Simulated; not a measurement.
# GaAs: a relaxation, part 3 of 4

The task, for GaAs: find the bulk's equilibrium cell, then relax bulk Fe.

DFT LDA, scalar-relativistic, plane waves, PAW.

## (7) Rough relaxation on the coarse mesh (Fe)

input.yaml reads:

```yaml
crystal:
  lattice:
    - [-1.43151775, 1.43151775, 1.43151775]
    - [1.43151775, -1.43151775, 1.43151775]
    - [1.43151775, 1.43151775, -1.43151775]
  atoms:
    - { symbol: Fe, position: [0.0, 0.0, 0.0], spin: 2.58 }
basis:
  ecutwfc: 420
kpoints:
  mp_grid: { grid: [10, 10, 10] }
hamiltonian:
  xc: lda
scf:
  occupations: { method: gaussian, width: 0.1 }
output:
  forces: true
  stress: true
  eigenvalues: true
  populations: true
magnetization:
  spin_polarized: true
relax:
  adjacent_minimum: "off"
  f_tol: 0.05
  max_steps: 80
  cell: { stress_tol: 0.5 }
```

Command:

```
dft run input.yaml --threads 4 --pin off --max-ram 8192MiB --backend cpu --events-out ev --progress --plain --runs-dir out
```

The log of the run:

```text
Warning: RAYON_NUM_THREADS=4 ignored (pool sized by the plan → 4); use --threads N
Engine: dft, x86_64-unknown-linux-gnu
Pseudopotentials: kind: paw
Pseudopotential: Fe, paw, valence charge 16, recommended cutoff 420 eV (normal), Fe.paw
Functional definition: SPW92
  exchange = slater_x
  correlation = pw_c
Crystal: 1 atoms, lattice volume = 11.734 Å³
Basis set: ecut = 420 eV, 225 PW (Γ)
Bands: 14, of which v1, the nominal top of the filled ones, is band 8 counted from 1 (7 counted from 0)
Symmetry: 48 space group operations
Space group: Im-3m (ITA 229), of the structure as read, at distance tolerance 2.3e-5 Å
Magnetic group: BNS 229.140 (UNI 1642), of the structure as read, at distance tolerance 2.3e-5 Å
k-points: 47 of 1000
Non-local potential: Fe, projectors of the file, l = 0: 3, l = 1: 2, l = 2: 3, l = 3: 1
PAW form: soft (Blöchl's): semilocal exchange-correlation on the pseudo side does not see the compensation charge
PAW frozen core: Fe, regenerated for the run's functional, and the local potential with it (the file was generated under x = pbe(κ = 0.804, μ = 0.2195149727645171), c = pbe(β = 0.06672455060314922))
PAW one-centre angular grid: Fe, 590 points (default); XC on 64 Gauss nodes
Initial density: superposition of atomic densities (chi_scale 0.1, normalization cell)
Starting moments: Σ|m| = 2.58 μB on 1 of 1 site
Initial wavefunctions: pseudopotential atomic-orbital guess
Functional: x = slater, c = lda
SCF iter   1: F=—  HF=-4419.962864 eV  |F-HF|=—  |Δ(HF+E_count)|=         —  Δρ=8.59e-2 (↑8.59e-2 ↓7.71e-2)  dr2=1.81e0  dr2_m=8.07e-2  M=2.180 μB ∫|m|=2.218 μB  β_m=0.30  ethr=3.10e-3  ⟨swp⟩=4.6  Hψ=6177  notcnv=0
Mixer restart at iter 1: flushing history
preconditioner: auto → none  [metal: Δε(μ)=0.054 eV  Ē_g=14.224 eV  σ=0.100 eV  W_gap=0.30  n_scr=0 (ndim 8)  ℏωp=30.7 eV  f_vac=0.000  D(μ)=1.28/eV (n_scr^D=18)]
SCF iter   2: F=—  HF=-4419.220573 eV  |F-HF|=—  |Δ(HF+E_count)|=   7.42e-1  Δρ=3.08e-2 (↑3.08e-2 ↓1.79e-2)  dr2=4.64e-2  dr2_m=4.66e-2  M=2.268 μB ∫|m|=2.325 μB  β_m=0.28  ethr=3.10e-3  ⟨swp⟩=3.2  Hψ=3282  notcnv=0  defer=117
SCF iter   3: F=—  HF=-4419.457345 eV  |F-HF|=—  |Δ(HF+E_count)|=         —  Δρ=1.92e-2 (↑1.43e-2 ↓1.92e-2)  dr2=1.97e-3  dr2_m=2.88e-2  M=2.137 μB ∫|m|=2.187 μB  β_m=0.28  ethr=2.90e-4  ⟨swp⟩=2.7  Hψ=2585  notcnv=0  defer=117
Mixer restart at iter 3: flushing history
SCF iter   4: F=—  HF=-4419.598521 eV  |F-HF|=—  |Δ(HF+E_count)|=   1.41e-1  Δρ=1.42e-2 (↑9.65e-3 ↓1.42e-2)  dr2=3.65e-3  dr2_m=1.40e-2  M=2.135 μB ∫|m|=2.192 μB  β_m=0.59  ethr=1.23e-5  ⟨swp⟩=2.0  Hψ=2409  notcnv=0  defer=117
SCF iter   5: F=—  HF=-4419.828880 eV  |F-HF|=—  |Δ(HF+E_count)|=   2.30e-1  Δρ=3.93e-3 (↑2.72e-3 ↓3.93e-3)  dr2=1.14e-3  dr2_m=3.13e-4  M=2.132 μB ∫|m|=2.209 μB  β_m=0.58  ethr=1.23e-5  ⟨swp⟩=2.4  Hψ=2575  notcnv=0  defer=116
SCF iter   6: F=—  HF=-4419.835118 eV  |F-HF|=—  |Δ(HF+E_count)|=   6.24e-3  Δρ=5.91e-3 (↑5.91e-3 ↓2.66e-3)  dr2=6.32e-3  dr2_m=3.71e-4  M=2.134 μB ∫|m|=2.214 μB  β_m=0.56  ethr=7.15e-6  ⟨swp⟩=2.0  Hψ=2953  notcnv=0  defer=113  recentre
SCF iter   7: F=—  HF=-4419.842524 eV  |F-HF|=—  |Δ(HF+E_count)|=   7.41e-3  Δρ=2.89e-4 (↑2.89e-4 ↓1.53e-4)  dr2=5.63e-6  dr2_m=4.25e-6  M=2.133 μB ∫|m|=2.216 μB  β_m=0.62  ethr=7.15e-6  ⟨swp⟩=2.0  Hψ=2421  notcnv=0  defer=112
SCF iter   8: F=—  HF=-4419.842701 eV  |F-HF|=—  |Δ(HF+E_count)|=   1.77e-4  Δρ=2.60e-4 (↑2.60e-4 ↓6.28e-5)  dr2=8.73e-6  dr2_m=1.44e-6  M=2.133 μB ∫|m|=2.216 μB  β_m=0.81  ethr=3.52e-8  ⟨swp⟩=2.0  Hψ=2071  notcnv=0  defer=110
SCF iter   9: F=—  HF=-4419.842722 eV  |F-HF|=—  |Δ(HF+E_count)|=   2.11e-5  Δρ=5.47e-6 (↑5.47e-6 ↓5.46e-6)  dr2=5.05e-10  dr2_m=2.32e-9  M=2.133 μB ∫|m|=2.216 μB  β_m=0.80  ethr=3.52e-8  ⟨swp⟩=2.3  Hψ=1887  notcnv=0  defer=110
SCF iter  10: F=-4419.842722 eV  HF=-4419.842722 eV  |F-HF|=5.84e-9  |Δ(HF+E_count)|=   5.01e-9  Δρ=4.71e-6 (↑4.71e-6 ↓4.01e-6)  dr2=6.71e-9  dr2_m=7.90e-11  M=2.133 μB ∫|m|=2.216 μB  ethr=3.16e-12  ⟨swp⟩=4.1  Hψ=4971  notcnv=0
SCF 1 converged in 10 iterations: F = -4419.842722 eV  dr2 = 6.71e-9
relax step   1: F+E_penalty+E_count = -4419.84272199 eV  Δ(F+E_penalty+E_count) = +0.000e0 eV  max|allowed force component| = 0.000e0 eV/Å  Δτ_max = 0.0000 Å  P = -23.736 GPa  Ω = 11.734 Å³  (10 SCF iters, dr2 threshold 1.00e-7 eV, accepted)
Crystal: 1 atoms, lattice volume = 10.824 Å³
Basis set: ecut = 420 eV, 201 PW (Γ)
Initial density: handed on by an earlier stage of this run
Starting moments: Σ|m| = 2.58 μB on 1 of 1 site; this step starts from the density that it was given
Initial wavefunctions: those handed on with the density
iter 1 solved again at ethr=3.92e-4 eV; its pass at ethr=3.10e-3 eV (dr2=6.28e-2 eV) is discarded
SCF iter   1: F=—  HF=-4419.953825 eV  |F-HF|=—  |Δ(HF+E_count)|=         —  Δρ=2.63e-2 (↑2.63e-2 ↓5.96e-3)  dr2=6.31e-2  dr2_m=1.48e-2  M=2.071 μB ∫|m|=2.123 μB  β_m=0.30  ethr=3.92e-4  ⟨swp⟩=1.0  Hψ=8613  notcnv=0
preconditioner: auto → none  [metal: Δε(μ)=0.015 eV  Ē_g=15.392 eV  σ=0.100 eV  W_gap=0.08  n_scr=0 (ndim 8)  ℏωp=31.9 eV  f_vac=0.000  D(μ)=1.14/eV (n_scr^D=12)]
SCF iter   2: F=—  HF=-4419.927846 eV  |F-HF|=—  |Δ(HF+E_count)|=   2.60e-2  Δρ=4.49e-3 (↑3.47e-3 ↓4.49e-3)  dr2=1.84e-3  dr2_m=4.88e-4  M=2.106 μB ∫|m|=2.168 μB  β_m=0.28  ethr=3.92e-4  ⟨swp⟩=2.4  Hψ=2168  notcnv=0
SCF iter   3: F=—  HF=-4419.931217 eV  |F-HF|=—  |Δ(HF+E_count)|=   3.37e-3  Δρ=2.97e-3 (↑2.35e-3 ↓2.97e-3)  dr2=1.35e-4  dr2_m=5.71e-4  M=2.100 μB ∫|m|=2.162 μB  β_m=0.57  ethr=1.15e-5  ⟨swp⟩=2.5  Hψ=2285  notcnv=0
SCF iter   4: F=—  HF=-4419.936473 eV  |F-HF|=—  |Δ(HF+E_count)|=   5.26e-3  Δρ=9.62e-4 (↑3.66e-4 ↓9.62e-4)  dr2=1.12e-4  dr2_m=2.11e-5  M=2.097 μB ∫|m|=2.160 μB  β_m=0.78  ethr=8.41e-7  ⟨swp⟩=2.1  Hψ=2366  notcnv=0  defer=7
SCF iter   5: F=—  HF=-4419.936845 eV  |F-HF|=—  |Δ(HF+E_count)|=   3.72e-4  Δρ=9.75e-5 (↑7.88e-5 ↓9.75e-5)  dr2=2.64e-7  dr2_m=5.58e-7  M=2.095 μB ∫|m|=2.158 μB  β_m=0.75  ethr=6.99e-7  ⟨swp⟩=2.0  Hψ=1698  notcnv=0  defer=10
SCF iter   6: F=—  HF=-4419.936846 eV  |F-HF|=—  |Δ(HF+E_count)|=   1.09e-6  Δρ=3.02e-5 (↑3.02e-5 ↓1.11e-5)  dr2=6.67e-8  dr2_m=2.15e-8  M=2.095 μB ∫|m|=2.158 μB  β_m=0.87  ethr=1.65e-9  ⟨swp⟩=2.0  Hψ=2089  notcnv=0  defer=10
SCF iter   7: F=-4419.936846 eV  HF=-4419.936846 eV  |F-HF|=1.39e-8  |Δ(HF+E_count)|=   1.36e-7  Δρ=8.89e-6 (↑8.89e-6 ↓5.48e-6)  dr2=1.55e-8  dr2_m=4.27e-10  M=2.095 μB ∫|m|=2.158 μB  ethr=4.17e-10  ⟨swp⟩=2.5  Hψ=4155  notcnv=0
SCF 2 converged in 7 iterations: F = -4419.936846 eV  dr2 = 1.55e-8
relax step   2: F+E_penalty+E_count = -4419.93684618 eV  Δ(F+E_penalty+E_count) = -9.412e-2 eV  max|allowed force component| = 0.000e0 eV/Å  Δτ_max = 0.0000 Å  P = -8.180 GPa  Ω = 10.824 Å³  energy of the carried Pulay correction = +1.014e-3 eV  (7 SCF iters, dr2 threshold 1.00e-7 eV, accepted)
Crystal: 1 atoms, lattice volume = 10.400 Å³
iter 1 solved again at ethr=1.21e-4 eV; its pass at ethr=3.10e-3 eV (dr2=1.93e-2 eV) is discarded
SCF iter   1: F=—  HF=-4419.954417 eV  |F-HF|=—  |Δ(HF+E_count)|=         —  Δρ=2.34e-2 (↑2.34e-2 ↓8.62e-3)  dr2=1.89e-2  dr2_m=2.32e-2  M=1.996 μB ∫|m|=2.044 μB  β_m=0.30  ethr=1.21e-4  ⟨swp⟩=1.0  Hψ=8401  notcnv=0
preconditioner: auto → none  [metal: Δε(μ)=0.039 eV  Ē_g=15.883 eV  σ=0.100 eV  W_gap=0.22  n_scr=0 (ndim 8)  ℏωp=32.6 eV  f_vac=0.000  D(μ)=1.07/eV (n_scr^D=12)]
SCF iter   2: F=—  HF=-4419.944853 eV  |F-HF|=—  |Δ(HF+E_count)|=   9.56e-3  Δρ=7.59e-3 (↑4.82e-3 ↓7.59e-3)  dr2=5.62e-4  dr2_m=3.52e-3  M=2.024 μB ∫|m|=2.075 μB  β_m=0.33  ethr=1.18e-4  ⟨swp⟩=2.4  Hψ=2167  notcnv=0
SCF iter   3: F=—  HF=-4419.946496 eV  |F-HF|=—  |Δ(HF+E_count)|=   1.64e-3  Δρ=5.87e-3 (↑5.87e-3 ↓5.17e-3)  dr2=7.02e-5  dr2_m=2.89e-3  M=2.013 μB ∫|m|=2.064 μB  β_m=0.50  ethr=3.51e-6  ⟨swp⟩=2.0  Hψ=2126  notcnv=0
SCF iter   4: F=—  HF=-4419.947654 eV  |F-HF|=—  |Δ(HF+E_count)|=   1.16e-3  Δρ=6.99e-4 (↑2.93e-4 ↓6.99e-4)  dr2=5.89e-5  dr2_m=1.12e-5  M=2.007 μB ∫|m|=2.059 μB  β_m=0.68  ethr=4.39e-7  ⟨swp⟩=2.0  Hψ=2056  notcnv=0
SCF iter   5: F=—  HF=-4419.947639 eV  |F-HF|=—  |Δ(HF+E_count)|=   1.53e-5  Δρ=1.57e-4 (↑1.57e-4 ↓4.22e-5)  dr2=2.34e-6  dr2_m=3.77e-7  M=2.005 μB ∫|m|=2.057 μB  β_m=0.74  ethr=3.68e-7  ⟨swp⟩=1.6  Hψ=1530  notcnv=0
SCF iter   6: F=—  HF=-4419.947639 eV  |F-HF|=—  |Δ(HF+E_count)|=   5.38e-7  Δρ=7.80e-5 (↑7.80e-5 ↓1.13e-5)  dr2=4.72e-7  dr2_m=1.17e-7  M=2.005 μB ∫|m|=2.057 μB  β_m=0.87  ethr=1.46e-8  ⟨swp⟩=1.6  Hψ=1508  notcnv=0
SCF iter   7: F=—  HF=-4419.947639 eV  |F-HF|=—  |Δ(HF+E_count)|=   2.17e-8  Δρ=5.76e-6 (↑5.76e-6 ↓8.29e-7)  dr2=2.32e-9  dr2_m=9.12e-10  M=2.005 μB ∫|m|=2.057 μB  β_m=0.87  ethr=2.95e-9  ⟨swp⟩=2.3  Hψ=1686  notcnv=0
SCF iter   8: F=-4419.947639 eV  HF=-4419.947639 eV  |F-HF|=1.93e-10  |Δ(HF+E_count)|=  9.60e-10  Δρ=1.14e-6 (↑1.14e-6 ↓6.63e-7)  dr2=2.58e-10  dr2_m=8.06e-12  M=2.005 μB ∫|m|=2.057 μB  ethr=1.45e-11  ⟨swp⟩=1.5  Hψ=3752  notcnv=0
SCF 3 converged in 8 iterations: F = -4419.947639 eV  dr2 = 2.58e-10
relax step   3: F+E_penalty+E_count = -4419.94763934 eV  Δ(F+E_penalty+E_count) = -1.079e-2 eV  max|allowed force component| = 0.000e0 eV/Å  Δτ_max = 0.0000 Å  P = +0.547 GPa  Ω = 10.400 Å³  energy of the carried Pulay correction = +1.515e-3 eV  (8 SCF iters, dr2 threshold 1.00e-7 eV, accepted)
Crystal: 1 atoms, lattice volume = 10.426 Å³
iter 1 solved again at ethr=6.51e-7 eV; its pass at ethr=3.10e-3 eV (dr2=1.04e-4 eV) is discarded
SCF iter   1: F=—  HF=-4419.947678 eV  |F-HF|=—  |Δ(HF+E_count)|=         —  Δρ=1.76e-3 (↑1.76e-3 ↓6.62e-4)  dr2=1.05e-4  dr2_m=1.33e-4  M=2.013 μB ∫|m|=2.065 μB  β_m=0.65  ethr=6.51e-7  ⟨swp⟩=1.7  Hψ=7403  notcnv=0
preconditioner: auto → none  [metal: Δε(μ)=0.077 eV  Ē_g=15.901 eV  σ=0.100 eV  W_gap=0.39  n_scr=0 (ndim 8)  ℏωp=32.5 eV  f_vac=0.000  D(μ)=1.09/eV (n_scr^D=12)]
SCF iter   2: F=—  HF=-4419.947678 eV  |F-HF|=—  |Δ(HF+E_count)|=   5.45e-7  Δρ=1.09e-3 (↑1.09e-3 ↓5.29e-4)  dr2=1.54e-4  dr2_m=7.70e-6  M=2.009 μB ∫|m|=2.061 μB  β_m=0.35  ethr=6.51e-7  ⟨swp⟩=2.2  Hψ=2024  notcnv=0
SCF iter   3: F=—  HF=-4419.947635 eV  |F-HF|=—  |Δ(HF+E_count)|=   4.36e-5  Δρ=3.77e-4 (↑3.77e-4 ↓3.59e-4)  dr2=1.52e-7  dr2_m=1.29e-5  M=2.011 μB ∫|m|=2.064 μB  β_m=0.55  ethr=6.51e-7  ⟨swp⟩=2.4  Hψ=1860  notcnv=0
SCF iter   4: F=—  HF=-4419.947648 eV  |F-HF|=—  |Δ(HF+E_count)|=   1.38e-5  Δρ=1.06e-4 (↑2.86e-5 ↓1.06e-4)  dr2=9.20e-7  dr2_m=3.12e-7  M=2.012 μB ∫|m|=2.064 μB  β_m=0.77  ethr=9.51e-10  ⟨swp⟩=2.1  Hψ=2099  notcnv=0
SCF iter   5: F=—  HF=-4419.947652 eV  |F-HF|=—  |Δ(HF+E_count)|=   3.37e-6  Δρ=1.55e-5 (↑1.55e-5 ↓8.02e-6)  dr2=3.14e-8  dr2_m=2.27e-9  M=2.012 μB ∫|m|=2.065 μB  β_m=0.81  ethr=9.51e-10  ⟨swp⟩=2.0  Hψ=2087  notcnv=0
SCF iter   6: F=-4419.947652 eV  HF=-4419.947652 eV  |F-HF|=4.06e-9  |Δ(HF+E_count)|=   6.95e-9  Δρ=4.48e-6 (↑3.30e-6 ↓4.48e-6)  dr2=4.63e-9  dr2_m=1.08e-10  M=2.012 μB ∫|m|=2.065 μB  ethr=1.96e-10  ⟨swp⟩=2.1  Hψ=3918  notcnv=0
SCF 4 converged in 6 iterations: F = -4419.947652 eV  dr2 = 4.63e-9
relax step   4: F+E_penalty+E_count = -4419.94765171 eV  Δ(F+E_penalty+E_count) = -1.237e-5 eV  max|allowed force component| = 0.000e0 eV/Å  Δτ_max = 0.0000 Å  P = -0.007 GPa  Ω = 10.426 Å³  energy of the carried Pulay correction = +1.484e-3 eV  (6 SCF iters, dr2 threshold 1.00e-7 eV, accepted)
Initial wavefunctions: pseudopotential atomic-orbital guess (no wavefunctions were taken with the density)
iter 1 solved again at ethr=1.61e-7 eV; its pass at ethr=3.10e-3 eV (dr2=2.58e-5 eV) is discarded
SCF iter   1: F=—  HF=-4419.946829 eV  |F-HF|=—  |Δ(HF+E_count)|=         —  Δρ=3.36e-4 (↑3.36e-4 ↓2.44e-4)  dr2=1.90e-5  dr2_m=3.27e-7  M=2.013 μB ∫|m|=2.065 μB  β_m=0.65  ethr=1.61e-7  ⟨swp⟩=2.4  Hψ=9509  notcnv=0
preconditioner: auto → none  [metal: Δε(μ)=0.077 eV  Ē_g=15.900 eV  σ=0.100 eV  W_gap=0.39  n_scr=0 (ndim 8)  ℏωp=32.5 eV  f_vac=0.000  D(μ)=1.09/eV (n_scr^D=12)]
SCF iter   2: F=—  HF=-4419.946834 eV  |F-HF|=—  |Δ(HF+E_count)|=   4.66e-6  Δρ=4.16e-4 (↑4.16e-4 ↓7.21e-5)  dr2=1.15e-5  dr2_m=4.25e-6  M=2.011 μB ∫|m|=2.064 μB  β_m=0.38  ethr=1.19e-7  ⟨swp⟩=2.3  Hψ=1834  notcnv=0
SCF iter   3: F=—  HF=-4419.946831 eV  |F-HF|=—  |Δ(HF+E_count)|=   2.82e-6  Δρ=5.90e-5 (↑5.13e-5 ↓5.90e-5)  dr2=4.42e-7  dr2_m=8.67e-9  M=2.012 μB ∫|m|=2.065 μB  β_m=0.46  ethr=7.18e-8  ⟨swp⟩=2.5  Hψ=1900  notcnv=0
SCF iter   4: F=—  HF=-4419.946834 eV  |F-HF|=—  |Δ(HF+E_count)|=   3.20e-6  Δρ=1.93e-5 (↑1.39e-5 ↓1.93e-5)  dr2=5.83e-8  dr2_m=5.02e-9  M=2.012 μB ∫|m|=2.065 μB  β_m=0.73  ethr=2.77e-9  ⟨swp⟩=2.3  Hψ=2037  notcnv=0
SCF iter   5: F=—  HF=-4419.946836 eV  |F-HF|=—  |Δ(HF+E_count)|=   2.09e-6  Δρ=1.63e-5 (↑1.63e-5 ↓1.57e-5)  dr2=4.01e-10  dr2_m=2.41e-8  M=2.012 μB ∫|m|=2.065 μB  β_m=0.86  ethr=3.64e-10  ⟨swp⟩=2.0  Hψ=2091  notcnv=0
SCF iter   6: F=—  HF=-4419.946836 eV  |F-HF|=—  |Δ(HF+E_count)|=   2.84e-8  Δρ=3.10e-5 (↑3.10e-5 ↓8.15e-6)  dr2=9.58e-8  dr2_m=1.48e-8  M=2.013 μB ∫|m|=2.065 μB  β_m=0.86  ethr=2.50e-12  ⟨swp⟩=3.1  Hψ=2865  notcnv=0
SCF iter   7: F=—  HF=-4419.946836 eV  |F-HF|=—  |Δ(HF+E_count)|=   2.96e-8  Δρ=3.31e-6 (↑3.31e-6 ↓1.27e-6)  dr2=1.41e-9  dr2_m=1.16e-10  M=2.012 μB ∫|m|=2.065 μB  β_m=0.93  ethr=2.50e-12  ⟨swp⟩=3.0  Hψ=2625  notcnv=0
SCF iter   8: F=—  HF=-4419.946836 eV  |F-HF|=—  |Δ(HF+E_count)|=  8.93e-10  Δρ=3.28e-7 (↑3.28e-7 ↓1.17e-7)  dr2=3.59e-12  dr2_m=4.54e-12  M=2.012 μB ∫|m|=2.065 μB  β_m=0.97  ethr=2.50e-12  ⟨swp⟩=2.0  Hψ=2081  notcnv=0
SCF iter   9: F=-4419.946836 eV  HF=-4419.946836 eV  |F-HF|=9.09e-13  |Δ(HF+E_count)|=  1.82e-12  Δρ=4.64e-8 (↑4.64e-8 ↓4.38e-8)  dr2=5.93e-13  dr2_m=7.40e-16  M=2.012 μB ∫|m|=2.065 μB  ethr=1.00e-12  ⟨swp⟩=2.0  Hψ=3436  notcnv=0
SCF 5 converged in 9 iterations: F = -4419.946836 eV  dr2 = 5.93e-13
relax step   5: F+E_penalty+E_count = -4419.94683641 eV  Δ(F+E_penalty+E_count) = +8.153e-4 eV  max|allowed force component| = 0.000e0 eV/Å  Δτ_max = 0.0000 Å  P = -0.125 GPa  Ω = 10.426 Å³  stress off target by 1.25e-1 GPa  SCF on the basis re-selected at this cell (its energy is not comparable with the rows above)  (9 SCF iters)
basis re-selected at this cell: Δ(F+E_penalty+E_count) = +8.153e-4 eV, ΔP = -0.118 GPa vs the last step (what re-selecting the basis moved, of the pressure what is left beyond the Pulay correction that the steps carried, after the strain that the cell walked since its last selection, with what the two solves' SCF thresholds leave and, on support functions, any second-order correction that the steps lacked; it is no measure of the basis error at this ecutwfc). The dense FFT grid was sized anew with the basis: this SCF ran on 16×16×16 points, the steps before it on 18×18×18, so part of this shift can come from that change (see relax.cell in the input reference). This SCF's stress stands 1.25e-1 GPa from its target on what of the cell is left free (relax.cell.stress_tol is 5.00e-1 GPa) and its largest allowed force component is 0.00e0 eV/Å (relax.f_tol is 5.00e-2 eV/Å): within both
SCF converged after 9 iterations
Magnetization: 2.0124 μB (9.0062 up, 6.9938 down)
Absolute magnetization: 2.0652 μB (∫|ρ↑−ρ↓|, with the PAW one-centre terms)
Spin contamination: 0.0183 ħ² per cell (⟨S²⟩ above its minimum at these occupations)
Per-site moments (μB) at R_I (Å): [(2.017198320301843, 0.9832639164726256)]
Free energy (F): -4419.946836 eV
Harris-Foulkes:  -4419.946836 eV  (|F-HF|=9.09e-13)
Internal energy: -4419.941378 eV  (E = F + TS)
E sigma→0 (E₀):  -4419.944107 eV
Entropy (-TS):   -0.005458 eV (-5.458 meV/atom)
Fermi energy:    20.334221 eV
--- Per-component energies (eV) ---
  E_band       = -184.489881
  E_kinetic    = 353.878612
  E_local      = -1961.578963  (includes V_loc(G=0)·N_el)
  E_nonlocal   = 221.415995
  E_hartree    = 826.334165
  E_xc         = -118.235461
  E_vxc        = -153.041717  (∫ρ·V_xc dr)
  E_paw        = -1305.154636  (= ΣΔE_a)
  E_vpaw       = -297.833140  (= ΣTr[D̂ρ^β])
  E_aug_tail   = 0.000958  (compensation charges beyond the density's cutoff)
  E_ewald      = -2437.003584
  E_core_change = 0.401536  (= ΣΔE_core)
  E_smearing   = -0.005458  (= −TS)
  E_closure    = 0.000000  (closes the sum)
  Σ components = -4419.946836   (vs F -4419.946836, Δ=0.00e0)
--- Forces (eV/Å), atoms counted from 1 ---
  atom   1  Fe    -0.00000000     0.00000000     0.00000000
  max |Σ_I F_I| component: 1.17e-31 eV/Å
--- Stress (GPa, compression-positive) ---
       -0.124616       0.000000       0.000000
        0.000000      -0.124616       0.000000
       -0.000000      -0.000000      -0.124616
  P = ⅓ Tr σ = -0.1246 GPa (-1.246 kbar)
--- Band table (eV; the first three rows and the last of 94) ---
  k-point 0 ↑: bands = ["-67.1549", "-33.2406", "-33.2406", "-33.2406", "11.0811", "17.7216", "17.7216", "17.7216", "19.2749", "19.2749", "45.1959", "45.1959", "45.1959", "51.3733"]
  k-point 1 ↑: bands = ["-67.1435", "-33.2966", "-33.2588", "-33.2407", "11.5225", "17.5912", "17.7030", "17.9754", "19.1521", "19.2860", "43.2055", "44.6997", "45.1242", "50.3958"]
  k-point 2 ↑: bands = ["-67.1138", "-33.4417", "-33.3060", "-33.2409", "12.7304", "17.2602", "17.5845", "18.6761", "19.0218", "19.3256", "39.0919", "42.9132", "44.9789", "47.3211"]
  k-point 46 ↓: bands = ["-64.6324", "-31.4234", "-31.4234", "-31.4234", "16.3733", "16.3733", "22.5104", "22.5104", "22.5104", "30.9934", "30.9934", "30.9934", "37.9814", "37.9814"]
--- Relaxed structure (4 steps of the walk, 4 accepted, 1 SCFs on fresh bases) ---
  F+E_penalty+E_count = -4419.94683641 eV   max|allowed force component| = 0.000e0 eV/Å   (the final SCF, on the basis selected at the relaxed cell)
  cell:  # Å, volume = 10.4260 Å³
    - [-1.376212574205857, 1.376212574205857, 1.376212574205857]
    - [1.376212574205857, -1.376212574205857, 1.376212574205857]
    - [1.376212574205857, 1.376212574205857, -1.376212574205857]
  atoms:
    - { symbol: Fe, position: [0.0, 0.0, 0.0] }
--- Löwdin populations: 1 site ---
  site symbol       q [e]    m [muB]
     0     Fe     15.7943     2.0583
  spilling = 0.012854 (of n_electrons = 16.000000)
```


Step by step:

| step | energy from step 1 (eV/cell) | largest force component (eV/Å) | pressure (GPa) | volume (Å³) |
| --- | --- | --- | --- | --- |
| 1 | 0.0000 | 0.0000 | -23.74 | 11.73 |
| 2 | -0.0941 | 0.0000 | -8.18 | 10.82 |
| 3 | -0.1049 | 0.0000 | 0.55 | 10.40 |
| 4 | -0.1049 | 0.0000 | -0.01 | 10.43 |
| 5 | -0.1041 | 0.0000 | -0.12 | 10.43 |

Step 1 is the start. Step 5 repeats the geometry before it on a plane-wave basis chosen anew for that cell, so its energy need not be comparable with the rows above.

Lengths and angles in the start's conventional setting:

|  | before | after | change |
| --- | --- | --- | --- |
| a (Å) | 2.863 | 2.752 | -3.9 % |
| b (Å) | 2.863 | 2.752 | -3.9 % |
| c (Å) | 2.863 | 2.752 | -3.9 % |
| volume (Å³/atom) | 11.73 | 10.43 | -11.1 % |
| shortest distance (Å) | 2.479 | 2.384 | -3.9 % |
| space group (0.01 Å) | Im-3m | Im-3m | same |

Forces and stress were held to the start's 48 operations: a distortion of lower symmetry was not tested.

Per atom:

```tsv
atom	moment in the atom's sphere (μB)	Löwdin electrons
Fe1	2.02	15.79
```

The Löwdin counts miss 0.21 of the 16 electrons, which the atomic orbitals do not span, so they are no charges.

(Continued in part 4 of 4.)

Timing: 6 of the runs behind this (1 unconverged or failed) lasted 0.47 to 92 s of wall time each (median 5.3 s), on 4 threads of Arm Neoverse V2 or Intel Xeon Platinum 8259CL (Skylake/Cascade Lake). Of these: LDA single point, 0.47 s; LDA cell relaxation (3 runs), 2.3 to 72 s each. The times give a sense of scale, and aren't a controlled comparison. The hosts were shared with other jobs. The program was a development build.
